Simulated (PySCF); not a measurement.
# SVWN5/STO-3G run of HNO2 (nitrous acid)

Aim: the energy change on altering one bond length of HNO2 (nitrous acid) at SVWN5/STO-3G, from 2 runs. 

The results are computed with PySCF 2.14.0.

11 further runs of the same task are left out: 11 set aside as unsound or not needed.

**Experimental background.**

Nitrous acid has planar trans and cis conformers, which need separate calculations. For the ideal gas at 0 K, a reference work gives formation enthalpies from the elements of $-17.37 \pm 0.32$ kcal/mol (trans) and $-16.85 \pm 0.32$ kcal/mol (cis) [1]. Another compilation gives $-78.66$ and $-76.57$ kJ/mol, respectively, for the gas [2]; these fit room temperature rather than 0 K, since the thermal shift makes the formation enthalpy more negative by roughly 6 kJ/mol. Both place trans lower, by $0.52$ kcal/mol [1] and $2.09$ kJ/mol [2]. Zero-point energy makes the 0 K formation enthalpies less negative than static reaction energies, by roughly 5 kcal/mol. The total dipole moment of the gas-phase cis conformer is compiled as $1.423$ D [4].

Infrared spectra were taken at 11 K in solid argon, on material sublimed from electron-irradiated ice and redeposited with the argon; both conformers were identified by comparison with literature band positions [3]. The trans lines include the O–H stretch at $3568.4$ cm$^{-1}$, the N=O stretch at $1688.1$ cm$^{-1}$ and, as the lower member of a close pair, the N–O–H bend at $1263.8$ cm$^{-1}$ [3]. For cis, the N=O stretch lies at $1632.8$ cm$^{-1}$ and the N–O stretch at $850.2$ cm$^{-1}$ [3]. These are anharmonic fundamentals of a molecule held in a matrix. A harmonic calculation should place the O–H stretch higher, by roughly 200 cm$^{-1}$, mostly through anharmonicity, with a smaller contribution from the lowering of this mode by argon.

Sources

[1] a printed reference work, on enthalpies of formation of small gas molecules
[2] a printed reference work, on thermochemical data and chemical exergy of inorganic compounds
[3] "VIZSLA -- Versatile Ice Zigzag Sublimation Setup for Laboratory Astrochemistry" (2021, arXiv:2107.00445)
[4] a printed reference work, on electric dipole moments of small molecules

This is context; the session makes no direct comparison.

### 1 The system as given

The species is HNO2 (4 atoms), meant as a singlet with charge 0. As SMILES, `O=NO`. The coordinates come from a GFN2-xTB relaxation.

Bond lengths: O1–N2 1.181 Å, N2–O3 1.392 Å, O3–H4 0.968 Å. Angles: O1–N2–O3 113.7°, N2–O3–H4 106.9°.

### 2 A single-point energy at SVWN5/STO-3G

The input, input.py:

```python
from pyscf import gto, dft

molecule = gto.M(
    atom='''
O        0.424700       0.045690       1.471310
N        0.319310      -0.411420       0.387280
O       -0.357270       0.415910      -0.505360
H       -0.386730      -0.050180      -1.353230
''',
    verbose=3,
    max_memory=1860,
    basis='sto-3g',
)

mf = dft.RKS(molecule)
mf.xc = 'svwn'
mf.conv_tol = 1e-10
mf.grids.level = 5
mf.kernel()
if not mf.converged:
    mf = mf.newton().run(mf.mo_coeff, mf.mo_occ)

energy = mf.e_tot
print(f'total energy: {energy:.8f} hartree')
```

Launch:

```
OMP_NUM_THREADS=1 python input.py
```

Output:

```text
converged SCF energy = -201.362037468452
total energy: -201.36203747 hartree
```

Run time: 1.7 s. Hardware: 1 thread of Arm Neoverse V1, shared host; peak memory 0.14 GiB.

### 3 The distorted shape, same level

The input, calc.py:

```python
from pyscf import gto, dft

mol = gto.M(
    atom=[
    ('O', (0.439431, 0.278747, 1.895267)),
    ('N', (0.334041, -0.178363, 0.811237)),
    ('O', (-0.342539, 0.648967, -0.081403)),
    ('H', (-0.386730, -0.050180, -1.353230)),
],
    max_memory=1860,
    verbose=3,
    spin=0,
    basis='sto-3g',
)

calc0 = dft.RKS(mol)
calc0.xc = 'svwn'
calc0.grids.level = 5
calc0.conv_tol = 1e-10
calc0.kernel()
if not calc0.converged:
    calc0 = calc0.newton().run(calc0.mo_coeff, calc0.mo_occ)

energy = calc0.e_tot
print('E = %.10f Eh' % energy)
```

Launch:

```
OMP_NUM_THREADS=1 python calc.py
```

Output:

```text
converged SCF energy = -201.296354595124
E = -201.2963545951 Eh
```

Run time: 1.8 s. Hardware: 1 thread of Arm Neoverse V1, shared host; peak memory 0.14 GiB.

### 4 Results

At SVWN5/STO-3G:

```
                                                         quantity          value
                                        first shape: total energy  -201.36204 Eh
                                       first shape: dipole moment         1.96 D
                                         first shape: HOMO energy       -2.03 eV
                                         first shape: LUMO energy        0.44 eV
                                       first shape: HOMO–LUMO gap        2.48 eV
                                    distorted shape: total energy  -201.29635 Eh
                                   distorted shape: dipole moment         1.84 D
                                     distorted shape: HOMO energy       -1.98 eV
                                     distorted shape: LUMO energy        0.07 eV
                                   distorted shape: HOMO–LUMO gap        2.06 eV
energy change with the O3–H4 bond stretched from 0.968 to 1.452 Å       1.787 eV
```

**Reading.** One bond (distorted shape) is far stretched, which a spin-restricted single reference describes badly; a broken-symmetry solution may lie lower. With the O3–H4 bond stretched from 0.968 to 1.452 Å the energy rises by 1.79 eV (172 kJ/mol). The first shape isn't relaxed at this level, so the change isn't measured from a minimum. A restricted reference can't describe the breaking bond well at this length. The minimal basis adds a large error of its own. Mulliken charges (first shape) run from -0.17 on O3 to +0.25 on H4. Mulliken charges (distorted shape) run from -0.09 on O1 to +0.14 on H4.
